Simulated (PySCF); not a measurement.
# C2H7N: electronic structure in real space

For C2H7N, the scripts below analyse its density (charges, bond critical points, surface potential), see where an electron leaves and enters and measure its response to a uniform field.

Program: PySCF 2.14.0. Level of theory: levels as typed in each script, gas phase, geometry from GFN2-xTB. These are calculated values, not measurements.

### Step 1. Starting geometry

10 atoms, charge 0, spin multiplicity 1.

Bond lengths: C1–N2 1.448 Å, C1–H4 1.090 Å, C1–H5 1.089 Å, C1–H6 1.102 Å, N2–C3 1.448 Å, N2–H7 1.016 Å, C3–H8 1.089 Å, C3–H9 1.090 Å, C3–H10 1.102 Å. Angles: N2–C1–H4 108.5°, N2–C1–H5 109.0°, N2–C1–H6 113.6°, H4–C1–H5 108.6°, H4–C1–H6 108.2°, H5–C1–H6 108.8°, C1–N2–C3 112.7°, C1–N2–H7 109.5°, C3–N2–H7 109.4°, N2–C3–H8 109.0°, N2–C3–H9 108.5°, N2–C3–H10 113.6°, H8–C3–H9 108.6°, H8–C3–H10 108.8°, H9–C3–H10 108.2°.

As a file:

```mol
C2H7N
  3D, bonds by distance, orders not assigned

 10  9  0  0  0  0  0  0  0  0999 V2000
    1.2053    0.2233   -0.0207 C   0  0
   -0.0000   -0.5606    0.1503 N   0  0
   -1.2053    0.2233   -0.0207 C   0  0
    1.2310    0.9928    0.7516 H   0  0
    2.0712   -0.4244    0.1052 H   0  0
    1.2733    0.7191   -1.0020 H   0  0
   -0.0002   -1.3304   -0.5134 H   0  0
   -2.0712   -0.4243    0.1052 H   0  0
   -1.2310    0.9929    0.7516 H   0  0
   -1.2732    0.7191   -1.0020 H   0  0
  1  2  8  0
  2  3  8  0
  1  4  8  0
  1  5  8  0
  1  6  8  0
  2  7  8  0
  3  8  8  0
  3  9  8  0
  3 10  8  0
M  END
```

### Step 2. Density, bond paths and surface potential (B3LYP/def2-svpd)

The input, input.py:

```python
import numpy as np
from pyscf import gto, scf, dft
from pyscf.scf import atom_ks, atom_hf
from scipy.linalg import block_diag

def solve(mol, dm0=None, hcore=None):
    mf = (dft.UKS if mol.spin else dft.RKS)(mol, xc='b3lyp')
    mf.grids.level = 3
    mf = mf.density_fit(auxbasis='def2-universal-jkfit')
    mf.conv_tol, mf.max_cycle = 1e-8, 80
    if hcore is not None:
        mf.get_hcore = lambda *args: hcore
    mf.kernel(dm0)
    if not mf.converged:
        mf = mf.newton().run(mf.mo_coeff, mf.mo_occ, max_cycle=30)
    assert mf.converged, 'SCF not converged'
    return mf

mol = gto.M(atom='''
C      1.20535     0.22328    -0.02066
N     -0.00003    -0.56063     0.15026
C     -1.20531     0.22332    -0.02065
H      1.23104     0.99282     0.75155
H      2.07118    -0.42437     0.10516
H      1.27330     0.71907    -1.00200
H     -0.00021    -1.33037    -0.51339
H     -2.07116    -0.42431     0.10517
H     -1.23098     0.99286     0.75156
H     -1.27325     0.71911    -1.00199
''', basis='def2-svpd', charge=0, spin=0, verbose=4)
mf = solve(mol)
mf.analyze()
# spherically averaged free atoms, for the promolecule
atm = atom_ks.get_atm_nrks(mol, xc='b3lyp')
pro = block_diag(*[(atm[a[0]][2] * atm[a[0]][3]) @ atm[a[0]][2].T for a in mol._atom])
np.savez('result.npz', e=mf.e_tot, c=mf.mo_coeff, occ=mf.mo_occ, eps=mf.mo_energy, pro=pro, dip=mf.dip_moment(verbose=0), s2=mf.spin_square()[0])
```

Command:

```console
$ OMP_NUM_THREADS=1 python input.py
```

### Step 4. Removing and adding an electron (B3LYP/def2-svpd)

Edit input.py of step 2 so:

```diff
@@ -31,3 +31,12 @@
 mf = solve(mol)
-mf.analyze()
+out = dict(e0=mf.e_tot, dm0=mf.make_rdm1(), c=mf.mo_coeff, occ=mf.mo_occ, eps=mf.mo_energy)
+for name, dq, spin in [('cation', 1, 1)]:
+    ion = mol.copy().set(charge=mol.charge + dq, spin=spin).build()
+    mi = solve(ion)
+    if spin and dq > 0 and mol.nao < 130:
+        c, _, stable, _ = mi.stability(return_status=True)
+        if not stable:
+            mi = solve(ion, mi.make_rdm1(c, mi.mo_occ))
+    print(name, 'vertical energy change / eV', (mi.e_tot - mf.e_tot) * 27.211386)
+    out.update({'e_' + name: mi.e_tot, 'dm_' + name: mi.make_rdm1(), 's2_' + name: mi.spin_square()[0], 'eps_' + name: mi.mo_energy, 'occ_' + name: mi.mo_occ})
 # spherically averaged free atoms, for the promolecule
@@ -35,2 +44,2 @@
 pro = block_diag(*[(atm[a[0]][2] * atm[a[0]][3]) @ atm[a[0]][2].T for a in mol._atom])
-np.savez('result.npz', e=mf.e_tot, c=mf.mo_coeff, occ=mf.mo_occ, eps=mf.mo_energy, pro=pro, dip=mf.dip_moment(verbose=0), s2=mf.spin_square()[0])
+np.savez('result.npz', pro=pro, **out)
```

### Step 6. Response to an electric field (B3LYP/def2-svpd)

The input, input.py:

```python
import numpy as np
from pyscf import gto, scf, dft
from pyscf.scf import atom_ks, atom_hf
from scipy.linalg import block_diag

def solve(mol, dm0=None, hcore=None):
    mf = (dft.UKS if mol.spin else dft.RKS)(mol, xc='b3lyp')
    mf.grids.level = 3
    mf = mf.density_fit(auxbasis='def2-universal-jkfit')
    mf.conv_tol, mf.max_cycle = 1e-8, 80
    if hcore is not None:
        mf.get_hcore = lambda *args: hcore
    mf.kernel(dm0)
    if not mf.converged:
        mf = mf.newton().run(mf.mo_coeff, mf.mo_occ, max_cycle=30)
    assert mf.converged, 'SCF not converged'
    return mf

mol = gto.M(atom='''
C      1.20535     0.22328    -0.02066
N     -0.00003    -0.56063     0.15026
C     -1.20531     0.22332    -0.02065
H      1.23104     0.99282     0.75155
H      2.07118    -0.42437     0.10516
H      1.27330     0.71907    -1.00200
H     -0.00021    -1.33037    -0.51339
H     -2.07116    -0.42431     0.10517
H     -1.23098     0.99286     0.75156
H     -1.27325     0.71911    -1.00199
''', basis='def2-svpd', charge=0, spin=0, verbose=4)
field = np.array([0.004, 0.0, 0.0])  # atomic units
mol.set_common_orig(mol.atom_charges() @ mol.atom_coords() / mol.atom_charges().sum())
mf = solve(mol)
out = dict(dm0=mf.make_rdm1(), d0=mf.dip_moment(unit='AU'), e0=mf.e_tot)
for name, sign in (('p', 1), ('m', -1)):
    h = mf.get_hcore() + sign * np.einsum('x,xij->ij', field, mol.intor('int1e_r'))
    mi = solve(mol, mf.make_rdm1(), h)
    out.update({'dm' + name: mi.make_rdm1(), 'd' + name: mi.dip_moment(unit='AU'), 'e' + name: mi.e_tot})
# spherically averaged free atoms, for the promolecule
atm = atom_ks.get_atm_nrks(mol, xc='b3lyp')
pro = block_diag(*[(atm[a[0]][2] * atm[a[0]][3]) @ atm[a[0]][2].T for a in mol._atom])
np.savez('result.npz', pro=pro, **out)
```

(Steps that only read results are left out.)

**Question.** What will these runs give? Wanted: dipole moment; HOMO, LUMO; vertical ionisation energy; polarisability along the field.

As calculated:

```
                                        quantity           value
                 dipole moment (B3LYP/def2-svpd)          0.99 D
                    HOMO, LUMO (B3LYP/def2-svpd)  -6.18, 0.50 eV
    vertical ionisation energy (B3LYP/def2-svpd)         8.87 eV
polarisability along the field (B3LYP/def2-svpd)      41.6 bohr³
```

In words: At B3LYP/def2-svpd: The highest Hirshfeld charge is on H7 (+0.10 e), the lowest on N2 (−0.15 e). A measured dipole moment of C2H7N is 1.03 D (NIST CCCBDB Release 22 (SRD 101), experimental dipoles); the calculated 0.99 D misses it by -0.04 D. The geometry is from GFN2-xTB, and vibration is left out. The ionisation energy from two SCF runs, 8.87 eV, lies 2.7 eV above −ε(HOMO) = 6.18 eV of the same level, B3LYP/def2-svpd, since self-interaction lifts this functional's HOMO. All values hold at the given geometry, in the gas phase.

**Sources of the measured values.**

Dimethylamine, (CH₃)₂NH: gas-phase measurements

Q: What are the shape and polarity of the free molecule?
A: A reference work gives a C–N bond length of 1.455 Å and a C–N–C angle of 111.5° [4]. The compiled total dipole moment is 1.03 D [3].

Q: How high is the barrier to inversion at nitrogen?
A: Microwave spectroscopy gives 4.4 ± 1.1 kcal/mol [2]. The uncertainty is a quarter of the barrier, so the value tests a calculation only coarsely.

Q: What are the thermochemical values of the gas?
A: At 298.15 K the compiled enthalpy of formation from the elements is −4.41 kcal/mol, and the standard entropy is 65.24 cal/(mol K) [1].

Q: How strongly are the N–H hydrogen and an added proton bound?
A: The compiled N–H bond dissociation enthalpy is 382.8 ± 8.4 kJ/mol at 298 K [6]. This is an older value, and later work puts it about 13 kJ/mol higher. The compiled proton affinity, for protonation at nitrogen, is 922.6 kJ/mol [7]; it rests on an older scale, and the modern evaluated value is about 7 kJ/mol higher. Zero-point energy lowers both quantities relative to purely electronic energy differences, by roughly 30 to 40 kJ/mol.

Q: What is known of the dimer?
A: In photoionization of neutral clusters, the protonated monomer appears from the dimer at 8.1 eV [5]. This is an ion-yield threshold, not the ionization energy of the single molecule.

Sources

[1] a printed reference work, on physical properties and handling of methylamines
[2] a printed reference work, on pyramidal nitrogen inversion barriers and tunneling splittings
[3] a printed reference work, on electric dipole moments of carbon-containing molecules
[4] a printed reference work, on structures of covalent nitrogen compounds and metal amides
[5] a printed reference work, on photoionization of ammonia and alkylamine clusters
[6] a printed reference work, on bond dissociation energies of polyatomic molecules
[7] a printed reference work, on basicity and complexation of saturated heterocycles

From NIST CCCBDB Release 22 (SRD 101), experimental dipoles, for the gas of C2H7N: dipole moment 1.03 D.

Timing: 3 timed runs behind this (inputs of 10 atoms) took 6.6 to 90 s of wall time each, on one thread of Intel Xeon Platinum 8488C (Sapphire Rapids). The hosts were shared, so the times are rough.
